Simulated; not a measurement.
**MnO (Fm-3m): relaxation of cell and ions from a Python script**

What cell does MnO (Fm-3m) relax to? Aim: a relaxation of cell and ions, for MnO (Fm-3m), run from a script.

Program: an electronic-structure code, driven from Python. Level of theory: DFT PBE, plane waves, PAW. These are calculated values, not measurements.

**Experimental background.**

At room temperature MnO is a largely ionic rock-salt crystal ($Fm\bar{3}m$), in which high-spin $\mathrm{Mn^{2+}}$ and $\mathrm{O^{2-}}$ each have six neighbours of the other kind. Its cubic edge is compiled as $4.4448$ Å at 299 K [2] and $0.4445$ nm [1], and the Mn–O distance as $2.22$ Å [10]. Thermal expansion makes this edge roughly 0.3 % longer than near zero temperature, and zero-point motion adds an expansion of comparable size over a static lattice. The oxide can be deficient in manganese, so the compiled values are not fine tests.

The strength of the ionic bonding shows in a compiled lattice energy of $-39.5$ eV relative to free ions [6]. The formation enthalpy from the elements at 298 K is compiled as $-384.928$ kJ/mol [4] and $-92.07$ kcal/mol [5], which agree to about 0.3 kJ/mol. Compiled elastic constants are, in units of $10^{11}$ dyn/cm², $C_{11}=22.4$, $C_{12}=11.4$ and $C_{44}=7.8$ [3], against $22.3$, $12$ and $7.9$ [6]; $C_{12}$ differs most.

The half-filled $3d$ shell gives a compiled effective paramagnetic moment of $5.95\,\mu_B$ [12], which is not the ordered moment. Antiferromagnetic order sets in at a compiled 117 K [8] or 120 K [9]. According to earlier work quoted in [7], the moments form ferromagnetic sheets parallel to (111), coupled antiferromagnetically, and lie in these sheets along $\langle 11\bar{2}\rangle$. As also reported there from earlier work, this spin structure is incompatible with a purely rhombohedral distortion [7].

The polar lattice modes follow this order. Far-infrared reflectivity from a (100) single-crystal platelet gives three transverse modes at 5 K, the lowest near 264 and the highest near 292 cm⁻¹ [7]. A calculation with disordered moments, or with none, would miss this splitting. In the paramagnetic phase at room temperature the longitudinal mode lies at 556 cm⁻¹; the fits left out a range below it where anharmonic effects are strong [7]. A compiled longitudinal frequency of $14.51$ THz [3] is some 13 % lower, unusual beside infrared results, and doubtful.

The static dielectric constant calculated from the fitted modes is $20.75$ at room temperature and $20.6$ at 5 K, the latter summed over all three modes [7]. The electronic part, $\varepsilon_\infty=4.85$, is an average over 5 to 305 K of fits that scatter between 4.7 and 5.0 without a systematic trend [7]. The square of the compiled refractive index, $2.19$ [13], falls within that scatter.

Commercial MnO has an optical gap of $4.13$ eV by UV-vis spectroscopy [14], somewhat above the roughly 3.6 to 3.8 eV usual for the absorption onset. Electron–hole attraction and lattice vibrations both place an optical gap below the static quasiparticle gap.

For a reference MnO sample, the Mn K edge lies at $6545.7\pm0.5$ eV, read at half the step height of the background function because a broad peak alters the slope at the edge [11].

Sources

[1] a printed reference work, on crystal structures of compound semiconductors and lattice constants
[2] a printed reference work, on lattice parameters of rock-salt type crystals
[3] a printed reference work, on interatomic potentials for metal oxide simulations
[4] a printed reference work, on estimating formation enthalpies of binary complex oxides
[5] a printed reference work, on standard thermochemical properties of inorganic compounds
[6] a printed reference work, on interatomic potentials for ionic metal oxides
[7] "Magnetic-order induced phonon splitting in MnO from far-infrared spectroscopy" (2007, arXiv:0707.0820)
[8] a printed reference work, on antiferromagnetic ordering temperatures of transition metal salts
[9] a printed reference work, on magnetic properties of ferrites and antiferromagnets
[10] a printed reference work, on structure and formation heats of inorganic solids
[11] "Structural and paramagnetic properties of dilute Ga1-xMnxN" (2009, arXiv:0912.4216)
[12] a printed reference work, on antiferromagnetic crystals, Néel temperatures and magnetic moments
[13] a printed reference work, on refractive indices of inorganic crystals for identification
[14] "Efficient Water Splitting Cascade Photoanodes with Ligand‐Engineered MnO Cocatalysts" (2018, doi:10.1002/advs.201800727)

Compared below:

“Magnetic-order induced phonon splitting in MnO from far-infrared spectroscopy”, 2007, arxiv:0707.0820 quotes, for a bulk crystal of MnO at 300 K: lattice constant a 4.4457 Å.

How close the calculation comes is told below.

**1. Starting point**

It takes space group Fm-3m (No. 225, cubic). Conventional cell: a = 4.446 Å, b = 4.446 Å, c = 4.446 Å, α = 90.00°, β = 90.00°, γ = 90.00°. Around Mn (site symmetry m-3m) lie 6 O at 2.22 Å. O (site symmetry m-3m) is surrounded by 6 Mn at 2.22 Å.

The script holds or builds the structure itself.

**2. The code**

vcrelax_mno.py

```python
# -*- coding: utf-8 -*-
"""Cell relaxation of MnO."""

import warnings

import dft as az
import matplotlib.pyplot as plt
import numpy as np

def edges_and_angles(cell):
    cell = np.asarray(cell)
    a, b, c = np.linalg.norm(cell, axis=1)
    cosines = cell[1] @ cell[2] / (b * c), cell[0] @ cell[2] / (a * c), cell[0] @ cell[1] / (a * b)
    return (a, b, c, *np.degrees(np.arccos(cosines)))

warnings.simplefilter("ignore", az.DeckWarning)

system = (
    az.Lattice.of((0.0, 2.223, 2.223), (2.223, 0.0, 2.223), (2.223, 2.223, 0.0))
    .atom("Mn", (0.0, 0.0, 0.0))
    .atom("O", (0.5, 0.5, 0.5))
    .moments(Mn=5.2)
)

# every cell quantity that the symmetry leaves free
model = system.calculation()
model = model.occupations("fermi_dirac", width=0.05).basis(470)
model = model.functional("pbe")
model = model.kpoints(10, 10, 10)
model = model.pseudopotentials("paw")
model = model.spin(az.SpinTreatment.COLLINEAR)
model = model.relax(force_tolerance=0.02, cell=True).density()
steps = []


def follow(event):
    if event["event"] != "relax_step":
        return
    row = event["data"]
    steps.append(row)
    print(f"step {row['step']:3d}  E = {row['lagrangian_ev']:.5f} eV  largest force component = {row['allowed_force_max_ev_ang']:.4f} eV/A  P = {row['pressure_gpa']:.3f} GPa")


outcome = model.session().plan(threads=1).execute(on_event=follow)
r = outcome.report

first, last = steps[0], steps[-1]
symbols = [site.symbol for site in outcome.lattice.sites]
print(f"energy gained {first['lagrangian_ev'] - last['lagrangian_ev']:.4f} eV in {len(steps) - 1} steps")
for label, vectors in (("before", first["cell_ang"]), ("after", outcome.lattice.cell_ang)):
    print(label, "a b c (A) {:.4f} {:.4f} {:.4f}  angles {:.2f} {:.2f} {:.2f}".format(*edges_and_angles(vectors)), f" V = {abs(np.linalg.det(vectors)):.3f} A^3")
print("final stress xx yy zz (GPa, compression positive):", np.round(np.diag(r["stress_gpa"]), 3) + 0.0)

fig, (top, bottom) = plt.subplots(2, 1, sharex=True, figsize=(4.5, 4))
top.plot([s["lagrangian_ev"] - last["lagrangian_ev"] for s in steps], "o-")
top.set_ylabel("E - E(final) (eV)")
bottom.semilogy([max(s["allowed_force_max_ev_ang"], 1e-6) for s in steps], "s-")
bottom.set(xlabel="step", ylabel="largest force (eV/A)")
fig.tight_layout()
fig.savefig("relax.png", dpi=100)

print("relaxed fractional positions")
for site in outcome.lattice.sites:
    print(f"  {site.symbol:2s}", " ".join(f"{v % 1:8.5f}" for v in np.round(site.position_frac, 5)))

change = np.array(last["positions_ang"]) @ np.linalg.inv(last["cell_ang"]) - np.array(first["positions_ang"]) @ np.linalg.inv(first["cell_ang"])
moved = np.linalg.norm(change @ np.array(last["cell_ang"]), axis=1)
print("displacement within the cell, strain taken out (A):", " ".join(f"{s}:{d:.3f}" for s, d in zip(symbols, moved)))

print("%-22s %14.5f eV" % ("F = E - TS", r["free_energy_ev"]))
print("%-22s %14.5f eV" % ("E", r["internal_energy_ev"]))
print("%-22s %14.5f eV" % ("Harris-Foulkes", r["harris_foulkes_ev"]))
print("%-22s %14.5f eV" % ("Fermi level", r["fermi_energy_ev"]))

terms = r["components"]
print({name: round(terms[name], 3) for name in ("e_kinetic", "e_hartree", "e_xc", "e_local", "e_nonlocal")})

rho = outcome.density()
up, down = (channel.density_e_per_ang3 for channel in rho.channels)
voxel = rho.cell_volume_ang3 / up.size
print([str(channel.component) for channel in rho.channels], rho.dims)
print(f"integral of up - down {np.sum(up - down) * voxel:.4f}, of its modulus {np.sum(np.abs(up - down)) * voxel:.4f} muB on the grid")
print(f"spin density from {np.min(up - down):.4f} to {np.max(up - down):.4f} e/A^3")
```

**3. The calls as engine input**

The package turns the script's settings into the engine's input:

```yaml
crystal:
  lattice:
    - [0.0, 2.223, 2.223]
    - [2.223, 0.0, 2.223]
    - [2.223, 2.223, 0.0]
  atoms:
    - { symbol: Mn, position: [0.0, 0.0, 0.0] }
    - { symbol: O, position: [0.5, 0.5, 0.5] }
basis:
  ecutwfc: 470.0
kpoints:
  mp_grid:
    grid: [10, 10, 10]
hamiltonian:
  xc: pbe
  pseudopotentials:
    kind: paw
magnetization:
  spin_polarized: true
  per_species:
    Mn: 5.2
scf:
  occupations:
    method: fermi_dirac
    width: 0.05
relax:
  f_tol: 0.02
  cell: {}
output:
  write_density: true
```

**4. Running it**

On the command line:

```sh
> python vcrelax_mno.py
```

The program printed:

```text
step   1  E = -4466.18164 eV  largest force component = 0.0000 eV/A  P = 0.225 GPa
step   2  E = -4466.18165 eV  largest force component = 0.0000 eV/A  P = 0.085 GPa
step   3  E = -4466.18164 eV  largest force component = 0.0000 eV/A  P = 0.001 GPa
step   4  E = -4466.18168 eV  largest force component = 0.0000 eV/A  P = 0.002 GPa
energy gained 0.0000 eV in 3 steps
before a b c (A) 3.1438 3.1438 3.1438  angles 60.00 60.00 60.00  V = 21.971 A^3
after a b c (A) 3.1455 3.1455 3.1455  angles 60.00 60.00 60.00  V = 22.007 A^3
final stress xx yy zz (GPa, compression positive): [0.002 0.002 0.002]
relaxed fractional positions
  Mn  0.00000  0.00000  0.00000
  O   0.50000  0.50000  0.50000
displacement within the cell, strain taken out (A): Mn:0.000 O:0.000
F = E - TS                -4466.18168 eV
E                         -4466.17455 eV
Harris-Foulkes            -4466.18168 eV
Fermi level                  13.37509 eV
{'e_kinetic': 473.837, 'e_hartree': 895.631, 'e_xc': -184.468, 'e_local': -2233.739, 'e_nonlocal': 302.99}
['up', 'down'] (24, 24, 24)
integral of up - down 4.7930, of its modulus 4.7930 muB on the grid
spin density from 0.0028 to 9.1622 e/A^3
```

Wall time 5.7 s (1 thread of Intel Xeon 6975P-C (Granite Rapids), shared host); peak memory 0.46 GiB.

Lines on the test bed's own set-up are left out of the output.

**5. What the engine kept of the run**

From the engine's report, whether the script printed it or not:

```
                                    item        value
                       SCF cycles in all           28
                         k-points solved           47
                             plane waves          531
                                   bands           18
                       valence electrons           21
                        free energy (eV)  -4466.18168
                        Fermi level (eV)       13.375
pressure (GPa; positive when compressed)         0.00
```

**6. How the relaxation went**

The steps of the relaxation:

| step | energy from step 1 (eV/cell) | largest force component (eV/Å) | pressure (GPa) | volume (Å³) |
| --- | --- | --- | --- | --- |
| 1 | 0.0000 | 0.0000 | 0.23 | 21.97 |
| 2 | 0.0000 | 0.0000 | 0.08 | 21.99 |
| 3 | 0.0000 | 0.0000 | 0.00 | 22.01 |
| 4 | 0.0000 | 0.0000 | 0.00 | 22.01 |

Step 1 is the start. Step 4 repeats the geometry before it on a plane-wave basis chosen anew for that cell, so its energy need not be comparable with the rows above.

Lengths and angles in the start's conventional setting:

|  | before | after | change |
| --- | --- | --- | --- |
| a (Å) | 4.446 | 4.448 | +0.1 % |
| b (Å) | 4.446 | 4.448 | +0.1 % |
| c (Å) | 4.446 | 4.448 | +0.1 % |
| volume (Å³/atom) | 10.99 | 11.00 | +0.2 % |
| shortest distance (Å) | 2.223 | 2.224 | +0.1 % |
| space group (0.01 Å) | Fm-3m | Fm-3m | same |

The run keeps the 48 symmetry operations of the start, so it could not have lowered the symmetry.

**7. What came out**

| quantity | value |
| --- | --- |
| free energy | -4466.1817 eV (-2233.0908 eV/atom) |
| moment, net / absolute | 4.79 / 4.79 μB per cell |
| moves of the relaxation | 2 |
| energy gained (ahead of the last change of basis) | 0.0 meV/atom |
| last largest force component | 0.0000 eV/Å |
| relaxed conventional cell | a = 4.448 Å, b = 4.448 Å, c = 4.448 Å, α = 90.00°, β = 90.00°, γ = 90.00° |
| space group at the end | Fm-3m |

A measured lattice constant a of MnO is 4.4457 Å (300 K; quoted in “Magnetic-order induced phonon splitting in MnO from far-infrared spectroscopy”, 2007, arxiv:0707.0820); the calculated 4.448 Å misses it by +0.1 %. 2 values of this kind are on record in papers (4.445 to 4.4457 Å); this one was drawn at random among those near their median. That is the cell relaxed with PBE, without thermal expansion or zero-point motion. Over 2 moves the cell grew by 0.2 % in volume, and the space group stayed Fm-3m. Caveats:
- Forces vanish by symmetry, so the ions can't move, and the end may be a saddle.
- The energy terms are those on the plane-wave grid, with the one-centre PAW part apart; the terms shown are only some of the summands, so they needn't add up to F.
- For a metal this k-point mesh is coarse: on a finer one energies can move by several to tens of meV an atom and pressures by half a GPa or more, differences at one mesh by less.
- An absolute Fermi energy rests on an arbitrary zero of the periodic potential and has no direct meaning.
- Energies along a relaxation are free energies. Rows at an unchanged volume are solved on a plane-wave basis chosen afresh for that cell, so the energy jumps there and such rows are no steps of the walk.
- Edges and angles that the script prints are those of the cell as typed, here a primitive one.
- With one magnetic atom the cell can hold only ferromagnetic order.
- Without a Hubbard U or exact exchange, semilocal functionals often make such 3d compounds metallic or too weakly gapped.
- Grid values close to the nuclei reflect the PAW or pseudopotential construction, not the all-electron fields.
